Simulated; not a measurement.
# CdS (P6_3mc): from the first guess to the electronic structure, part 4 of 4

Aim: bring CdS (P6_3mc) to zero pressure, then compute its bands, density of states and charges.

DFT r²SCAN, scalar-relativistic, plane waves, PAW (the target; the first runs use scalar-relativistic PBE). Earlier steps stand in the parts before.

### 6 The way to zero pressure

| step | level | mesh | relaxed | volume (Å³/atom) | pressure (GPa) |
| --- | --- | --- | --- | --- | --- |
| 2 | PBE | 6×6×4 | all | 26.070 | -0.06 |
| 3 | r²SCAN | 6×6×4 | shape, atoms | 26.070 | -1.48 |
| 4 | r²SCAN | 6×6×4 | shape, atoms | 25.812 | -0.94 |
| 5 | r²SCAN | 6×6×4 | shape, atoms | 25.401 | 0.00 |

The cell before and after:

| cell as typed | before | after | change |
| --- | --- | --- | --- |
| a (Å) | 4.149 | 4.165 | +0.4 % |
| b (Å) | 4.149 | 4.165 | +0.4 % |
| c (Å) | 6.771 | 6.763 | -0.1 % |
| volume (Å³/atom) | 25.231 | 25.401 | +0.7 % |
| shortest distance (Å) | 2.519 | 2.544 | +1.0 % |
| space group | P6_3mc | P6_3mc | same |

### 7 The electronic structure

input.yaml reads:

```yaml
crystal:
  lattice:
    - [4.1649415645, 0.0, 0.0]
    - [-2.0824707822, 3.6069452001, 0.0]
    - [0.0, 0.0, 6.7632506666]
  atoms:
    - { symbol: Cd, position: [0.3333333333, 0.6666666667, 0.0038919289] }
    - { symbol: Cd, position: [0.6666666667, 0.3333333333, 0.5038919289] }
    - { symbol: S, position: [0.3333333333, 0.6666666667, 0.3811080711] }
    - { symbol: S, position: [0.6666666667, 0.3333333333, 0.8811080711] }
basis:
  ecutwfc: 500
  ecutrho_ratio: 4
kpoints:
  mp_grid: { grid: [6, 6, 4] }
  band_path:
    path:
      - [[0.0, 0.0, 0.0], [0.5, 0.0, 0.0], [0.33333333, 0.33333333, 0.0], [0.0, 0.0, 0.0], [0.0, 0.0, 0.5], [0.5, 0.0, 0.5], [0.33333333, 0.33333333, 0.5], [0.0, 0.0, 0.5]]
      - [[0.5, 0.0, 0.5], [0.5, 0.0, 0.0]]
      - [[0.33333333, 0.33333333, 0.5], [0.33333333, 0.33333333, 0.0]]
    npoints: 14
hamiltonian:
  xc: r2scan
scf:
  occupations: { method: gaussian, width: 0.05 }
  n_extra_bands: 17
output:
  forces: true
  stress: true
  eigenvalues: true
  populations: true
  dos: { projected: true, de: 0.02, nscf_kmesh: { grid: [9, 9, 6] } }
  bader: true
  write_density: true
  write_potential: true
  elf: true
  volumetric_format: npy
```

On the command line:

```
$ dft run input.yaml --threads 4 --pin off --max-ram 7168MiB --backend cpu --events-out ev --progress --plain --runs-dir out
```

The log of the run:

```text
Warning: RAYON_NUM_THREADS=4 ignored (pool sized by the plan → 4); use --threads N
scf.n_extra_bands = 17 over 26 filled bands (N_el = 52.0): the run solves 43 bands
Engine: dft, x86_64-unknown-linux-gnu
Pseudopotentials: kind: paw
Pseudopotential: Cd, paw, valence charge 20, recommended cutoff 500 eV (meta_gga), Cd.paw
Pseudopotential: S, paw, valence charge 6, recommended cutoff 500 eV (meta_gga), S.paw
Functional definition: r2SCAN
  parameter k0 = 0.174
  parameter k1 = 0.065
  parameter a1 = 4.9479
  exchange = r2scan_x(k0 = k0, k1 = k1, a1 = a1)
  correlation = r2scan_c
Crystal: 4 atoms, lattice volume = 101.602 Å³
Basis set: ecut = 500 eV, 2575 PW (Γ), exchange–correlation on 128×128×200 points (64 copies of the dense FFT grid, shifted against one another)
Bands: 43, of which v1, the nominal top of the filled ones, is band 26 counted from 1 (25 counted from 0)
Symmetry: 12 space group operations
Space group: P63mc (ITA 186), of the structure as read, at distance tolerance 4.7e-5 Å
k-points: 21 of 144 (time reversal used)
Non-local potential: Cd, projectors of the file, l = 0: 3, l = 1: 2, l = 2: 2, l = 3: 1
Non-local potential: S, projectors of the file, l = 0: 2, l = 1: 2, l = 2: 2
PAW form: soft (Blöchl's): semilocal exchange-correlation on the pseudo side does not see the compensation charge
PAW frozen core: Cd, regenerated for the run's functional (the file was generated under x = pbe(κ = 0.804, μ = 0.2195149727645171), c = pbe(β = 0.06672455060314922))
PAW frozen core: S, regenerated for the run's functional (the file was generated under x = pbe(κ = 0.804, μ = 0.2195149727645171), c = pbe(β = 0.06672455060314922))
PAW one-centre angular grid: Cd, 590 points (default); XC on 160 Gauss nodes
PAW one-centre angular grid: S, 302 points (default); XC on 160 Gauss nodes
Initial density: superposition of atomic densities (neutral atoms: chi_scale 0, normalization atom), corrected by the library's trained network
Initial wavefunctions: pseudopotential atomic-orbital guess
Functional: x = r2scan, c = r2scan; τ floored in thin density (d = 2e-4 eV/Å³)
SCF iter   1: F=—  HF=-18351.207291 eV  |F-HF|=—  |Δ(HF+E_count)|=         —  Δρ=6.02e-3  dr2=1.94e-2  dr2_τ=3.20e-2  ethr=1.77e-3  ⟨swp⟩=6.0  Hψ=3934  notcnv=0  defer=114
preconditioner: auto → Resta (q_TF=auto, 2.440 Å⁻¹)  ε∞=2.8  [insulator: Δε(μ)=1.608 eV  Ē_g=16.465 eV  σ=0.050 eV  W_gap=1.00  n_scr=22 (ndim 8)  ℏωp=22.1 eV  f_vac=0.135  D(μ)=0.00/eV (n_scr^D=0)  ε∞_Penn≈2.8]
SCF iter   2: F=—  HF=-18351.227951 eV  |F-HF|=—  |Δ(HF+E_count)|=   2.07e-2  Δρ=3.30e-3  dr2=4.56e-3  dr2_τ=9.40e-4  ethr=3.73e-5  ⟨swp⟩=3.0  Hψ=1771  notcnv=0  defer=205
SCF iter   3: F=—  HF=-18351.230038 eV  |F-HF|=—  |Δ(HF+E_count)|=   2.09e-3  Δρ=8.31e-4  dr2=4.64e-4  dr2_τ=2.51e-5  ethr=8.76e-6  ⟨swp⟩=1.0  Hψ=698  notcnv=0  defer=205
SCF iter   4: F=—  HF=-18351.230186 eV  |F-HF|=—  |Δ(HF+E_count)|=   1.49e-4  Δρ=1.24e-4  dr2=1.37e-5  dr2_τ=1.19e-6  ethr=8.93e-7  ⟨swp⟩=3.0  Hψ=1339  notcnv=0  defer=205
SCF iter   5: F=—  HF=-18351.230219 eV  |F-HF|=—  |Δ(HF+E_count)|=   3.26e-5  Δρ=3.87e-5  dr2=1.58e-6  dr2_τ=7.16e-8  ethr=2.63e-8  ⟨swp⟩=2.0  Hψ=1076  notcnv=0  defer=205
SCF iter   6: F=-18351.230220 eV  HF=-18351.230220 eV  |F-HF|=1.74e-8  |Δ(HF+E_count)|=   1.38e-6  Δρ=5.71e-6  dr2=4.69e-8  dr2_τ=2.66e-9  ethr=1.92e-10  ⟨swp⟩=12.9  Hψ=6524  notcnv=0
SCF 1 converged in 6 iterations: F = -18351.230220 eV  dr2 = 4.69e-8
NSCF: frozen V_eff on 129 k-points
NSCF: frozen V_eff on 48 k-points
SCF converged after 6 iterations
Free energy (F): -18351.230220 eV
Harris-Foulkes:  -18351.230220 eV  (|F-HF|=1.74e-8)
Internal energy: -18351.230220 eV  (E = F + TS)
E sigma→0 (E₀):  -18351.230220 eV
Fermi energy:    7.125702 eV
--- Per-component energies (eV) ---
  E_band       = -1081.987884
  E_kinetic    = 1223.492361
  E_local      = -8109.534176  (includes V_loc(G=0)·N_el)
  E_nonlocal   = 126.345738
  E_hartree    = 3724.003693
  E_xc         = -519.775347
  E_vxc        = -680.205761  (∫ρ·V_xc dr)
  E_paw        = -9431.902720  (= ΣΔE_a)
  E_vpaw       = -1133.533454  (= ΣTr[D̂ρ^β])
  E_aug_tail   = 0.000013  (compensation charges beyond the density's cutoff)
  E_vtau       = 43.438683  (kinetic-family band-sum trace: ∫τ·v_τ [+ j·A + Jᵃ·Aᵃ] dr)
  E_ewald      = -5362.510708
  E_core_change = -1.349075  (= ΣΔE_core)
  E_smearing   = -0.000000  (= −TS)
  E_closure    = -0.000000  (closes the sum)
  Σ components = -18351.230220   (vs F -18351.230220, Δ=0.00e0)
--- Forces (eV/Å), atoms counted from 1 ---
  atom   1  Cd     0.00000000     0.00000000     0.00454047
  atom   2  Cd    -0.00000000     0.00000000     0.00454047
  atom   3  S     -0.00000000    -0.00000000    -0.00456523
  atom   4  S      0.00000000     0.00000000    -0.00456523
  max |Σ_I F_I| component: 4.95e-5 eV/Å
--- Stress (GPa, compression-positive) ---
        0.004819       0.000000       0.000000
       -0.000000       0.004819       0.000000
        0.000000       0.000000      -0.009599
  P = ⅓ Tr σ = 0.0000 GPa (0.000 kbar)
--- Band table (eV; the first three rows and the last of 21) ---
  k-point 0: bands = ["-97.7198", "-97.7198", "-57.8838", "-57.8832", "-57.8831", "-57.8831", "-57.8830", "-57.8830", "-6.4077", "-5.9931", "-1.5802", "-1.5770", "-1.5770", "-1.4920", "-1.4920", "-1.1613", "-1.1613", "-1.0755", "-1.0755", "-0.7358", "2.0308", "5.5692", "5.5692", "6.2718", "6.3084", "6.3084", "7.9420", "9.5308", "13.2925", "13.2925", "13.6283", "14.3918", "14.4060", "14.4060", "16.6189", "16.6189", "17.2224", "18.3056", "18.3056", "18.7337", "19.1768", "21.2078", "22.1836"]
  k-point 1: bands = ["-97.7198", "-97.7198", "-57.8837", "-57.8833", "-57.8831", "-57.8831", "-57.8830", "-57.8830", "-6.3454", "-6.0514", "-1.5676", "-1.5676", "-1.5303", "-1.5076", "-1.5076", "-1.1462", "-1.1462", "-1.0854", "-1.0854", "-0.9887", "2.6278", "5.3403", "5.6720", "5.6720", "6.1942", "6.1942", "8.7776", "9.6076", "13.1057", "13.3522", "13.3522", "13.7873", "14.1034", "14.1034", "17.1098", "17.1098", "17.2935", "18.8247", "18.8247", "18.9036", "20.2549", "20.8346", "20.8346"]
  k-point 2: bands = ["-97.7198", "-97.7198", "-57.8835", "-57.8835", "-57.8830", "-57.8830", "-57.8830", "-57.8830", "-6.1964", "-6.1964", "-1.5406", "-1.5406", "-1.5406", "-1.5406", "-1.3427", "-1.3427", "-1.1133", "-1.1133", "-1.1133", "-1.1133", "3.9120", "3.9120", "5.9274", "5.9274", "5.9274", "5.9274", "9.5758", "9.5758", "12.9124", "12.9124", "13.6230", "13.6230", "13.6230", "13.6230", "17.8963", "17.8963", "18.3205", "18.3205", "18.3205", "18.3205", "21.2413", "21.2413", "21.2413"]
  k-point 20: bands = ["-97.7198", "-97.7198", "-57.8836", "-57.8836", "-57.8833", "-57.8833", "-57.8832", "-57.8832", "-5.8976", "-5.8976", "-1.3904", "-1.3904", "-1.3742", "-1.3742", "-1.1555", "-1.1555", "-1.1452", "-1.1452", "-0.5905", "-0.5905", "2.3805", "2.3805", "3.9147", "3.9147", "5.2211", "5.2211", "11.1661", "11.1661", "12.7265", "12.7265", "13.2462", "13.2462", "16.0152", "16.0152", "16.5445", "16.5445", "19.1478", "19.1478", "20.8593", "20.8593", "21.9228", "21.9228", "22.7473"]
--- Löwdin populations: 4 sites ---
  site symbol       q [e]
     0     Cd     18.6946
     1     Cd     18.6946
     2      S      7.1236
     3      S      7.1236
  spilling = 0.006990 (of n_electrons = 52.000000)
--- Bader charges: 4 sites ---
  site symbol  charge [e]  shift [e]
     0     Cd      0.9463     0.0034
     1     Cd      0.9463     0.0034
     2      S     -0.9463     0.0034
     3      S     -0.9463     0.0034
  estimated error of the sums over rays = 2.6e-4 e
```

Run time: 20 s. Hardware: 4 threads of Intel Xeon Platinum 8488C (Sapphire Rapids), shared host; peak memory 0.88 GiB.

Read off: volume 25.401 Å³/atom, pressure 0.00 GPa, gap on the mesh 1.63 eV.

From the band file, the three levels under and over the Fermi level at the path's corners (eV, zero at the valence-band top):

| point | filled | empty |
| --- | --- | --- |
| Γ | -0.04 0.00 0.00 | 1.63 3.22 6.98 |
| M | -1.84 -1.26 -0.74 | 4.15 4.25 5.43 |
| K | -1.80 -1.80 -1.62 | 4.97 5.55 5.55 |
| A | -0.38 -0.38 -0.38 | 3.27 3.27 6.60 |
| L | -1.32 -1.29 -1.29 | 3.88 3.88 5.79 |
| H | -2.39 -1.09 -1.09 | 4.86 4.86 6.42 |

Highest filled and lowest empty level along the path:

| distance (1/Å) | highest filled (eV) | lowest empty (eV) |
| --- | --- | --- |
| 0.00 | 0.00 | 1.63 |
| 0.31 | -0.21 | 2.83 |
| 0.62 | -0.60 | 3.95 |
| 0.91 | -0.75 | 4.17 |
| 1.09 | -1.10 | 4.62 |
| 1.27 | -1.52 | 5.00 |
| 1.52 | -1.46 | 5.07 |
| 1.88 | -0.59 | 3.82 |
| 2.24 | -0.05 | 2.02 |
| 2.48 | -0.02 | 1.85 |
| 2.65 | -0.15 | 2.63 |
| 2.81 | -0.34 | 3.21 |
| 3.09 | -0.58 | 3.87 |
| 3.40 | -1.07 | 4.14 |
| 3.72 | -1.29 | 3.88 |
| 3.89 | -1.17 | 4.21 |
| 4.07 | -1.11 | 4.72 |
| 4.29 | -1.09 | 4.83 |
| 4.65 | -1.21 | 4.62 |
| 5.01 | -0.54 | 3.76 |
| 5.26 | -1.21 | 3.81 |
| 5.42 | -0.97 | 3.70 |
| 5.59 | -0.78 | 4.02 |
| 5.72 | -1.10 | 4.87 |
| 5.89 | -1.36 | 5.16 |
| 6.05 | -1.67 | 5.06 |

Counts of states by energy window, in eV from the valence-band top:

| from | to | total | S 3p | Cd 5s | Cd 4d |
| --- | --- | --- | --- | --- | --- |
| -7 | -6 | 1.51 | 0.01 | 0.01 | 1.35 |
| -6 | -5 | 0.00 | 0.00 | 0.00 | 0.00 |
| -5 | -4 | 0.12 | 0.08 | 0.03 | 0.00 |
| -4 | -3 | 2.95 | 1.94 | 0.77 | 0.12 |
| -3 | -2 | 1.85 | 1.50 | 0.14 | 0.10 |
| -2 | -1 | 4.32 | 3.84 | 0.07 | 0.23 |
| -1 | 0 | 2.75 | 2.48 | 0.01 | 0.18 |
| 0 | 1 | 0.00 | 0.00 | 0.00 | 0.00 |
| 1 | 2 | 0.00 | 0.00 | 0.00 | 0.00 |
| 2 | 3 | 0.11 | 0.02 | 0.06 | 0.00 |
| 3 | 4 | 0.85 | 0.17 | 0.44 | 0.00 |
| 4 | 5 | 2.63 | 0.51 | 1.12 | 0.00 |

Below -7 eV the file holds 18.5 more states, down to its end at -9 eV.

The projection uses the shells of the potentials' files: it has no valence p orbitals on Cd, so such weight is missing from the shares.

Density in a lattice plane of the grid's cell (edges 4.16 and 6.76 Å, at 0.333 of the third edge), which holds Cd and S.

Ten even steps from ' ' (0.02 e/Å³) to '@' (24.41 e/Å³):
```
                            
                            
                            
                            
                            
                            
                            
                ......      
              ..--****::    
              ..++@@@@==    
                --++++::    
                  ....      
                            
                            
                            
                            
                            
                            
                            
                            
```
Columns run along the first of these edges and rows up along the second, over one cell in 14 and 20 even steps from the bottom left corner. Atoms in the plane (fractional): Cd at (0.67, 0.50), S at (0.67, 0.88).

ELF in the same plane.

Ten even steps from '0' (0.01) to '9' (0.89):
```
31111489856997
41112699500798
51002699511798
41002689988997
20001468999985
10000134455432
00000011111111
00000112454321
12321124687531
14553124799641
36775214677531
47776312444311
57776411222112
46665411111112
24443210000001
11221000000000
00110000000000
01111012444321
11111136788752
11111268999985
```
Columns run along the first of these edges and rows up along the second, over one cell in 14 and 20 even steps from the bottom left corner. Atoms in the plane (fractional): Cd at (0.67, 0.50), S at (0.67, 0.88).

Both are smooth fields of the valence electrons: close to the nuclei they are not physical.

Maxima of ELF outside the ion cores: 0.88 in the shell around S, 0.8 Å from S.

### 8 What came out

What follows sums up all 4 parts. Changes of volume or cell count from the first structure of part 1.

```
                     quantity                                                                       value
                  space group                                                            P6_3mc (No. 186)
            conventional cell  a = 4.165 Å, b = 4.165 Å, c = 6.763 Å, α = 90.00°, β = 90.00°, γ = 120.00°
                       volume                                                              25.401 Å³/atom
                     pressure                                                                    0.00 GPa
                          gap                                                 1.63 eV on the path, direct
                Bader charges                                                         Cd +0.95; S -0.95 e
highest ELF outside the cores                                                    0.88, about 0.8 Å from S
```

In words: From the first run shown, the volume went from 25.23 to 25.40 Å³/atom (+0.7 %) in 4 runs, where the pressure is zero within 0.01 GPa. r²SCAN puts the volume about 3 % below the PBE estimate. It has a direct gap of 1.63 eV on the path (valence top at Γ, conduction bottom at Γ); the top 0.3 eV of the valence band is led by S 3p (92 % of the projected weight), the lowest 2 eV of the conduction band by Cd 5s (62 % of the projected weight, then S 3p with 22 %). It is the Kohn-Sham gap of a semilocal functional; such gaps usually fall short of measured ones. Bader charges of up to 0.9 e point to polar bonding. The Bader partition leaves Cd most positive, at +0.95 e. Measured lattice constant a of CdS: 4.1354 Å (300 K; a printed reference work, data compilation). This calculation gives 4.165 Å (+0.7 %). The calculation is for 0 K without zero-point motion. A measured lattice constant c of CdS is 6.712 Å (300 K; a printed reference work, data compilation); the calculated 6.763 Å misses it by +0.8 %. Measured gap of CdS: 2.5809 eV (quoted in “Isotope dependence of band-gap energy”, 2008, arxiv:0807.2152). This calculation gives 1.63 eV (-36.7 %). 2 values of this kind are on record in papers (2.44 to 2.5809 eV); this one was drawn at random among those near their median, those with a stated uncertainty first.
